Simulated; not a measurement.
**CdS (Hawleyite): response to strain, displacements and fields**

This session takes CdS (Hawleyite) and sets out to find the equilibrium cell, relax to small forces and stress, compute the phonons at Γ and, if it has a gap, its response to an electric field and compute the elastic constants.

Method: DFT LDA, scalar-relativistic, plane waves, PAW.

**Measured values to compare with.**

A printed reference work, monograph reports, for a bulk crystal of CdS at 300 K: lattice constant a 5.825 Å.

How close the calculation comes is told below.

## (1) The structure to begin with

Symmetry: F-43m, No. 216, cubic system. The conventional cell has a = 5.833 Å, b = 5.833 Å, c = 5.833 Å, α = 90.00°, β = 90.00°, γ = 90.00°. Cd (site symmetry -43m) is surrounded by 4 S at 2.53 Å. S (site symmetry -43m) has 4 Cd at 2.53 Å as nearest neighbours.

Coordinates:

```
Cd S
1.0
     0.00000    2.91650    2.91650
     2.91650    0.00000    2.91650
     2.91650    2.91650    0.00000
Cd S
1 1
Cartesian
  0.0000 0.0000 0.0000
  1.4583 1.4583 1.4583
```

Source of the structure: the Crystallography Open Database.

## (2) Quick check of gap, pressure and forces

input.yaml reads:

```yaml
crystal:
  lattice:
    - [0.0, 2.9165, 2.9165]
    - [2.9165, 0.0, 2.9165]
    - [2.9165, 2.9165, 0.0]
  atoms:
    - { symbol: Cd, position: [0.0, 0.0, 0.0] }
    - { symbol: S, position: [0.25, 0.25, 0.25] }
basis:
  ecutwfc: 420
kpoints:
  mp_grid: { grid: [6, 6, 6] }
hamiltonian:
  xc: lda
scf:
  occupations: { method: gaussian, width: 0.1 }
output:
  forces: true
  stress: true
  eigenvalues: true
```

Started as:

```bash
dft run input.yaml --threads 2 --pin off --max-ram 5120MiB --backend cpu --events-out ev --progress --plain --runs-dir out
```

The log of the run (excerpt; [...] marks lines left out):

```text
Warning: RAYON_NUM_THREADS=2 ignored (pool sized by the plan → 2); use --threads N
[...]
Pseudopotentials: kind: paw
Pseudopotential: Cd, paw, valence charge 20, recommended cutoff 420 eV (normal), Cd.paw
Pseudopotential: S, paw, valence charge 6, recommended cutoff 420 eV (normal), S.paw
Functional definition: SPW92
[...]
Crystal: 2 atoms, lattice volume = 49.615 Å³
Basis set: ecut = 420 eV, 941 PW (Γ)
Bands: 17, of which v1, the nominal top of the filled ones, is band 13 counted from 1 (12 counted from 0)
Symmetry: 24 space group operations
Space group: F-43m (ITA 216), of the structure as read, at distance tolerance 3.7e-5 Å
k-points: 16 of 216 (time reversal used)
[...]
SCF converged after 6 iterations
Free energy (F): -8988.626591 eV
[...]
E sigma→0 (E₀):  -8988.626591 eV
Fermi energy:    7.068172 eV
[...]
--- Forces (eV/Å), atoms counted from 1 ---
  atom   1  Cd     0.00000000    -0.00000000     0.00000000
  atom   2  S     -0.00000000     0.00000000     0.00000000
[...]
--- Stress (GPa, compression-positive) ---
       -2.450366       0.000000      -0.000000
       -0.000000      -2.450366       0.000000
       -0.000000       0.000000      -2.450366
  P = ⅓ Tr σ = -2.4504 GPa (-24.504 kbar)
--- Band table (eV; the first three rows and the last of 16) ---
  k-point 0: bands = ["-94.4942", "-55.6437", "-55.6437", "-55.6437", "-5.7378", "-1.1303", "-1.1303", "-1.1303", "-0.6456", "-0.6456", "6.6309", "6.6309", "6.6309", "7.4930", "12.9662", "12.9662", "12.9662"]
[...]
```

Wall time 0.43 s (2 threads of Intel Xeon 6975P-C (Granite Rapids), shared host); peak memory 0.31 GiB.

From the probe: pressure -2.5 GPa, largest force 0.00 eV/Å, gap on this mesh 0.86 eV. The gap decides the next run's mesh: 8×8×8 points and a smearing of 0.02 eV.

## (3) Relaxing cell and atoms

Changes to input.yaml since step 2:

```diff
@@ -11,3 +11,3 @@
 kpoints:
-  mp_grid: { grid: [6, 6, 6] }
+  mp_grid: { grid: [8, 8, 8] }
 hamiltonian:
@@ -15,3 +15,3 @@
 scf:
-  occupations: { method: gaussian, width: 0.1 }
+  occupations: { method: gaussian, width: 0.02 }
 output:
@@ -20 +20,6 @@
   eigenvalues: true
+relax:
+  adjacent_minimum: "off"
+  f_tol: 0.005
+  max_steps: 80
+  cell: { stress_tol: 0.05 }
```

Started as:

```bash
dft run input.yaml --threads 2 --pin off --max-ram 5120MiB --backend cpu --events-out ev --progress --plain --runs-dir out
```

The log of the run:

```text
Warning: RAYON_NUM_THREADS=2 ignored (pool sized by the plan → 2); use --threads N
Engine: dft, x86_64-unknown-linux-gnu
Pseudopotentials: kind: paw
Pseudopotential: Cd, paw, valence charge 20, recommended cutoff 420 eV (normal), Cd.paw
Pseudopotential: S, paw, valence charge 6, recommended cutoff 420 eV (normal), S.paw
Functional definition: SPW92
  exchange = slater_x
  correlation = pw_c
Crystal: 2 atoms, lattice volume = 49.615 Å³
Basis set: ecut = 420 eV, 941 PW (Γ)
Bands: 17, of which v1, the nominal top of the filled ones, is band 13 counted from 1 (12 counted from 0)
Symmetry: 24 space group operations
Space group: F-43m (ITA 216), of the structure as read, at distance tolerance 3.7e-5 Å
k-points: 29 of 512 (time reversal used)
Non-local potential: Cd, projectors of the file, l = 0: 3, l = 1: 2, l = 2: 2, l = 3: 1
Non-local potential: S, projectors of the file, l = 0: 2, l = 1: 2, l = 2: 2
PAW form: soft (Blöchl's): semilocal exchange-correlation on the pseudo side does not see the compensation charge
PAW frozen core: Cd, regenerated for the run's functional, and the local potential with it (the file was generated under x = pbe(κ = 0.804, μ = 0.2195149727645171), c = pbe(β = 0.06672455060314922))
PAW frozen core: S, regenerated for the run's functional, and the local potential with it (the file was generated under x = pbe(κ = 0.804, μ = 0.2195149727645171), c = pbe(β = 0.06672455060314922))
PAW one-centre angular grid: Cd, 590 points (default); XC on 64 Gauss nodes
PAW one-centre angular grid: S, 110 points (default); XC on 64 Gauss nodes
Initial density: superposition of atomic densities (neutral atoms: chi_scale 0, normalization atom), corrected by the library's trained network
Initial wavefunctions: pseudopotential atomic-orbital guess
Functional: x = slater, c = lda
SCF iter   1: F=—  HF=-8988.640727 eV  |F-HF|=—  |Δ(HF+E_count)|=         —  Δρ=8.40e-3  dr2=3.49e-2  ethr=1.77e-3  ⟨swp⟩=5.9  Hψ=2505  notcnv=0
preconditioner: auto → none  [insulator: Δε(μ)=0.763 eV  Ē_g=12.135 eV  σ=0.020 eV  W_gap=1.00  n_scr=14 (ndim 8)  ℏωp=22.4 eV  f_vac=0.128  D(μ)=0.00/eV (n_scr^D=0)  ε∞_Penn≈4.4]
SCF iter   2: F=—  HF=-8988.629980 eV  |F-HF|=—  |Δ(HF+E_count)|=   1.07e-2  Δρ=2.57e-3  dr2=1.43e-3  ethr=1.34e-4  ⟨swp⟩=2.1  Hψ=1072  notcnv=0
SCF iter   3: F=—  HF=-8988.629522 eV  |F-HF|=—  |Δ(HF+E_count)|=   4.58e-4  Δρ=1.13e-3  dr2=2.96e-4  ethr=5.49e-6  ⟨swp⟩=2.0  Hψ=748  notcnv=0
SCF iter   4: F=—  HF=-8988.629437 eV  |F-HF|=—  |Δ(HF+E_count)|=   8.53e-5  Δρ=5.23e-5  dr2=7.06e-7  ethr=1.14e-6  ⟨swp⟩=1.0  Hψ=493  notcnv=0
SCF iter   5: F=—  HF=-8988.629430 eV  |F-HF|=—  |Δ(HF+E_count)|=   6.98e-6  Δρ=7.45e-6  dr2=2.87e-8  ethr=2.72e-9  ⟨swp⟩=2.0  Hψ=842  notcnv=0
SCF iter   6: F=-8988.629430 eV  HF=-8988.629430 eV  |F-HF|=7.25e-9  |Δ(HF+E_count)|=   4.49e-9  Δρ=5.07e-6  dr2=6.86e-9  ethr=1.10e-10  ⟨swp⟩=2.0  Hψ=1708  notcnv=0
SCF 1 converged in 6 iterations: F = -8988.629430 eV  dr2 = 6.86e-9
relax step   1: F+E_penalty+E_count = -8988.62943009 eV  Δ(F+E_penalty+E_count) = +0.000e0 eV  max|allowed force component| = 1.665e-16 eV/Å  Δτ_max = 0.0000 Å  P = -2.458 GPa  Ω = 49.615 Å³  (6 SCF iters, dr2 threshold 1.00e-7 eV, accepted)
Crystal: 2 atoms, lattice volume = 47.689 Å³
Initial density: handed on by an earlier stage of this run
Initial wavefunctions: those handed on with the density
iter 1 solved again at ethr=4.57e-6 eV; its pass at ethr=3.10e-3 eV (dr2=1.19e-3 eV) is discarded
SCF iter   1: F=—  HF=-8988.645340 eV  |F-HF|=—  |Δ(HF+E_count)|=         —  Δρ=1.38e-3  dr2=1.27e-3  ethr=4.57e-6  ⟨swp⟩=1.5  Hψ=3026  notcnv=0
preconditioner: auto → none  [insulator: Δε(μ)=0.962 eV  Ē_g=12.377 eV  σ=0.020 eV  W_gap=1.00  n_scr=14 (ndim 8)  ℏωp=22.8 eV  f_vac=0.105  D(μ)=0.00/eV (n_scr^D=0)  ε∞_Penn≈4.4]
SCF iter   2: F=—  HF=-8988.644981 eV  |F-HF|=—  |Δ(HF+E_count)|=   3.59e-4  Δρ=4.63e-4  dr2=1.39e-4  ethr=4.57e-6  ⟨swp⟩=2.1  Hψ=870  notcnv=0
SCF iter   3: F=—  HF=-8988.644960 eV  |F-HF|=—  |Δ(HF+E_count)|=   2.12e-5  Δρ=2.45e-4  dr2=2.28e-5  ethr=5.33e-7  ⟨swp⟩=2.2  Hψ=692  notcnv=0
SCF iter   4: F=—  HF=-8988.644956 eV  |F-HF|=—  |Δ(HF+E_count)|=   3.17e-6  Δρ=8.71e-5  dr2=4.94e-6  ethr=8.75e-8  ⟨swp⟩=2.1  Hψ=684  notcnv=0
SCF iter   5: F=-8988.644955 eV  HF=-8988.644955 eV  |F-HF|=7.69e-8  |Δ(HF+E_count)|=   1.59e-6  Δρ=1.83e-5  dr2=1.70e-7  ethr=7.69e-10  ⟨swp⟩=3.2  Hψ=2143  notcnv=0
SCF 2 converged in 5 iterations: F = -8988.644955 eV  dr2 = 1.70e-7
relax step   2: F+E_penalty+E_count = -8988.64495474 eV  Δ(F+E_penalty+E_count) = -1.552e-2 eV  max|allowed force component| = 7.922e-17 eV/Å  Δτ_max = 0.0000 Å  P = +0.002 GPa  Ω = 47.689 Å³  energy of the carried Pulay correction = +1.994e-4 eV  (5 SCF iters, dr2 threshold 2.00e-7 eV, accepted)
Initial wavefunctions: pseudopotential atomic-orbital guess (no wavefunctions were taken with the density)
iter 1 solved again at ethr=1.34e-7 eV; its pass at ethr=3.10e-3 eV (dr2=3.49e-5 eV) is discarded
SCF iter   1: F=—  HF=-8988.644726 eV  |F-HF|=—  |Δ(HF+E_count)|=         —  Δρ=5.75e-5  dr2=4.36e-7  ethr=1.34e-7  ⟨swp⟩=3.1  Hψ=3790  notcnv=0
preconditioner: auto → none  [insulator: Δε(μ)=0.947 eV  Ē_g=12.379 eV  σ=0.020 eV  W_gap=1.00  n_scr=14 (ndim 8)  ℏωp=22.8 eV  f_vac=0.110  D(μ)=0.00/eV (n_scr^D=0)  ε∞_Penn≈4.4]
SCF iter   2: F=—  HF=-8988.644742 eV  |F-HF|=—  |Δ(HF+E_count)|=   1.54e-5  Δρ=2.52e-5  dr2=1.16e-7  ethr=1.68e-9  ⟨swp⟩=2.0  Hψ=870  notcnv=0
SCF iter   3: F=—  HF=-8988.644742 eV  |F-HF|=—  |Δ(HF+E_count)|=   1.84e-8  Δρ=9.79e-6  dr2=1.59e-8  ethr=4.45e-10  ⟨swp⟩=2.0  Hψ=644  notcnv=0
SCF iter   4: F=—  HF=-8988.644742 eV  |F-HF|=—  |Δ(HF+E_count)|=   4.94e-9  Δρ=1.92e-6  dr2=2.28e-9  ethr=6.13e-11  ⟨swp⟩=2.0  Hψ=843  notcnv=0
SCF iter   5: F=—  HF=-8988.644742 eV  |F-HF|=—  |Δ(HF+E_count)|=  6.93e-10  Δρ=4.26e-7  dr2=4.25e-11  ethr=8.78e-12  ⟨swp⟩=2.5  Hψ=745  notcnv=0
SCF iter   6: F=-8988.644742 eV  HF=-8988.644742 eV  |F-HF|=1.82e-12  |Δ(HF+E_count)|=  3.64e-12  Δρ=3.62e-8  dr2=3.56e-13  ethr=1.00e-12  ⟨swp⟩=5.0  Hψ=1845  notcnv=0
SCF 3 converged in 6 iterations: F = -8988.644742 eV  dr2 = 3.56e-13
relax step   3: F+E_penalty+E_count = -8988.64474166 eV  Δ(F+E_penalty+E_count) = +2.131e-4 eV  max|allowed force component| = 5.031e-17 eV/Å  Δτ_max = 0.0000 Å  P = +0.003 GPa  Ω = 47.689 Å³  stress off target by 3.40e-3 GPa  SCF on the basis re-selected at this cell (its energy is not comparable with the rows above)  (6 SCF iters)
basis re-selected at this cell: Δ(F+E_penalty+E_count) = +2.131e-4 eV, ΔP = +0.002 GPa vs the last step (what re-selecting the basis moved, of the pressure what is left beyond the Pulay correction that the steps carried, after the strain that the cell walked since its last selection, with what the two solves' SCF thresholds leave and, on support functions, any second-order correction that the steps lacked; it is no measure of the basis error at this ecutwfc). This SCF's stress stands 3.40e-3 GPa from its target on what of the cell is left free (relax.cell.stress_tol is 5.00e-2 GPa) and its largest allowed force component is 5.03e-17 eV/Å (relax.f_tol is 5.00e-3 eV/Å): within both
SCF converged after 6 iterations
Free energy (F): -8988.644742 eV
Harris-Foulkes:  -8988.644742 eV  (|F-HF|=1.82e-12)
Internal energy: -8988.644742 eV  (E = F + TS)
E sigma→0 (E₀):  -8988.644742 eV
Fermi energy:    7.678648 eV
--- Per-component energies (eV) ---
  E_band       = -501.776484
  E_kinetic    = 612.868703
  E_local      = -3958.565613  (includes V_loc(G=0)·N_el)
  E_nonlocal   = 70.394260
  E_hartree    = 1814.820322
  E_xc         = -271.947358
  E_vxc        = -309.361652  (∫ρ·V_xc dr)
  E_paw        = -4516.209730  (= ΣΔE_a)
  E_vpaw       = -546.752830  (= ΣTr[D̂ρ^β])
  E_aug_tail   = 0.000013  (compensation charges beyond the density's cutoff)
  E_ewald      = -2740.925106
  E_core_change = 0.919766  (= ΣΔE_core)
  E_smearing   = -0.000000  (= −TS)
  E_closure    = 0.000000  (closes the sum)
  Σ components = -8988.644742   (vs F -8988.644742, Δ=0.00e0)
--- Forces (eV/Å), atoms counted from 1 ---
  atom   1  Cd     0.00000000    -0.00000000    -0.00000000
  atom   2  S      0.00000000     0.00000000     0.00000000
  max |Σ_I F_I| component: 5.78e-17 eV/Å
--- Stress (GPa, compression-positive) ---
        0.003400       0.000000       0.000000
        0.000000       0.003400       0.000000
       -0.000000       0.000000       0.003400
  P = ⅓ Tr σ = 0.0034 GPa (0.034 kbar)
--- Band table (eV; the first three rows and the last of 29) ---
  k-point 0: bands = ["-94.0056", "-55.1565", "-55.1565", "-55.1565", "-5.4178", "-0.7136", "-0.7136", "-0.7136", "-0.1728", "-0.1728", "7.2050", "7.2050", "7.2050", "8.1519", "13.5281", "13.5281", "13.5281"]
  k-point 1: bands = ["-94.0056", "-55.1566", "-55.1565", "-55.1565", "-5.3471", "-0.6885", "-0.6885", "-0.6610", "-0.1743", "-0.1743", "6.0889", "7.0698", "7.0698", "9.0466", "13.2644", "13.7388", "13.7388"]
  k-point 2: bands = ["-94.0056", "-55.1569", "-55.1566", "-55.1566", "-5.1751", "-0.6341", "-0.6341", "-0.4619", "-0.1687", "-0.1687", "4.5343", "6.7670", "6.7670", "9.8264", "13.2970", "14.0624", "14.0624"]
  k-point 28: bands = ["-94.0055", "-55.1571", "-55.1570", "-55.1568", "-4.7839", "-0.4630", "-0.4309", "-0.2195", "-0.1687", "0.5353", "3.0004", "4.6887", "4.8203", "12.4308", "12.6280", "14.2714", "14.9864"]
--- Relaxed structure (2 steps of the walk, 2 accepted, 1 SCFs on fresh bases) ---
  F+E_penalty+E_count = -8988.64474166 eV   max|allowed force component| = 5.031e-17 eV/Å   (the final SCF, on the basis selected at the relaxed cell)
  cell:  # Å, volume = 47.6889 Å³
    - [1.8629953995274506e-34, 2.878253748015467, 2.878253748015467]
    - [2.878253748015467, 3.413899262040045e-33, 2.878253748015467]
    - [2.878253748015467, 2.878253748015467, 2.9887541580453197e-33]
  atoms:
    - { symbol: Cd, position: [-7.810780086903914e-34, 7.920839515693402e-34, 7.927718229992744e-34] }
    - { symbol: S, position: [0.24999999999999997, 0.24999999999999997, 0.24999999999999997] }
```

It took 3 s on 2 threads of Intel Xeon 6975P-C (Granite Rapids), shared host; peak memory 0.35 GiB.

Step by step:

| step | E - E(step 1) (eV/cell) | largest force component (eV/Å) | pressure (GPa) | volume (Å³) |
| --- | --- | --- | --- | --- |
| 1 | 0.0000 | 0.0000 | -2.46 | 49.62 |
| 2 | -0.0155 | 0.0000 | 0.00 | 47.69 |
| 3 | -0.0153 | 0.0000 | 0.00 | 47.69 |

Step 1 is the start. Step 3 repeats the geometry before it on a plane-wave basis chosen anew for that cell, so its energy need not be comparable with the rows above.

Lengths and angles in the start's conventional setting:

|  | before | after | change |
| --- | --- | --- | --- |
| a (Å) | 5.833 | 5.757 | -1.3 % |
| b (Å) | 5.833 | 5.757 | -1.3 % |
| c (Å) | 5.833 | 5.757 | -1.3 % |
| volume (Å³/atom) | 24.81 | 23.84 | -3.9 % |
| shortest distance (Å) | 2.526 | 2.493 | -1.3 % |
| space group (0.01 Å) | F-43m | F-43m | same |

The run keeps the 24 symmetry operations of the start, so it could not have lowered the symmetry.

## (4) Tight relaxation for the response runs

Response runs need a geometry at rest under their own mesh and occupations; hence this stricter relaxation.

input.yaml reads:

```yaml
crystal:
  lattice:
    - [0.0, 2.878253748, 2.878253748]
    - [2.878253748, 0.0, 2.878253748]
    - [2.878253748, 2.878253748, 0.0]
  atoms:
    - { symbol: Cd, position: [0.0, 0.0, 0.0] }
    - { symbol: S, position: [0.25, 0.25, 0.25] }
basis:
  ecutwfc: 420
kpoints:
  mp_grid: { grid: [8, 8, 8] }
hamiltonian:
  xc: lda
scf:
  occupations: { method: fixed }
output:
  forces: true
  stress: true
  eigenvalues: true
relax:
  adjacent_minimum: "off"
  f_tol: 0.001
  max_steps: 60
  cell: { stress_tol: 0.01 }
```

Started as:

```bash
dft run input.yaml --threads 2 --pin off --max-ram 5120MiB --backend cpu --events-out ev --progress --plain --runs-dir out
```

The log of the run (excerpt; [...] marks lines left out):

```text
Warning: RAYON_NUM_THREADS=2 ignored (pool sized by the plan → 2); use --threads N
[...]
Pseudopotentials: kind: paw
Pseudopotential: Cd, paw, valence charge 20, recommended cutoff 420 eV (normal), Cd.paw
Pseudopotential: S, paw, valence charge 6, recommended cutoff 420 eV (normal), S.paw
Functional definition: SPW92
[...]
Crystal: 2 atoms, lattice volume = 47.689 Å³
Basis set: ecut = 420 eV, 941 PW (Γ)
[...]
--- Relaxed structure (1 steps of the walk, 1 accepted, 1 SCFs on fresh bases) ---
  F+E_penalty+E_count = -8988.64474166 eV   max|allowed force component| = 1.480e-16 eV/Å   (the final SCF, on the basis selected at the relaxed cell)
  cell:  # Å, volume = 47.6889 Å³
    - [0.0, 2.878253748, 2.878253748]
    - [2.878253748, 0.0, 2.878253748]
    - [2.878253748, 2.878253748, 0.0]
  atoms:
    - { symbol: Cd, position: [0.0, 0.0, 0.0] }
    - { symbol: S, position: [0.24999999999999997, 0.24999999999999997, 0.24999999999999997] }
```

Run time: 1.3 s. Hardware: 2 threads of Intel Xeon 6975P-C (Granite Rapids), shared host; peak memory 0.34 GiB.

Relaxation path:

| step | energy from step 1 (eV/cell) | largest force component (eV/Å) | pressure (GPa) | volume (Å³) |
| --- | --- | --- | --- | --- |
| 1 | 0.0000 | 0.0000 | 0.00 | 47.69 |
| 2 | 0.0000 | 0.0000 | 0.00 | 47.69 |

Step 1 is the start. Step 2 repeats the geometry before it on a plane-wave basis chosen anew for that cell, so its energy need not be comparable with the rows above.

Lengths and angles in the start's conventional setting:

|  | before | after | change |
| --- | --- | --- | --- |
| a (Å) | 5.757 | 5.757 | 0.0 % |
| b (Å) | 5.757 | 5.757 | 0.0 % |
| c (Å) | 5.757 | 5.757 | 0.0 % |
| volume (Å³/atom) | 23.84 | 23.84 | 0.0 % |
| shortest distance (Å) | 2.493 | 2.493 | 0.0 % |
| space group (0.01 Å) | F-43m | F-43m | same |

The run keeps the 24 symmetry operations of the start, so it could not have lowered the symmetry.

(Part 1 of 3 ends here.)
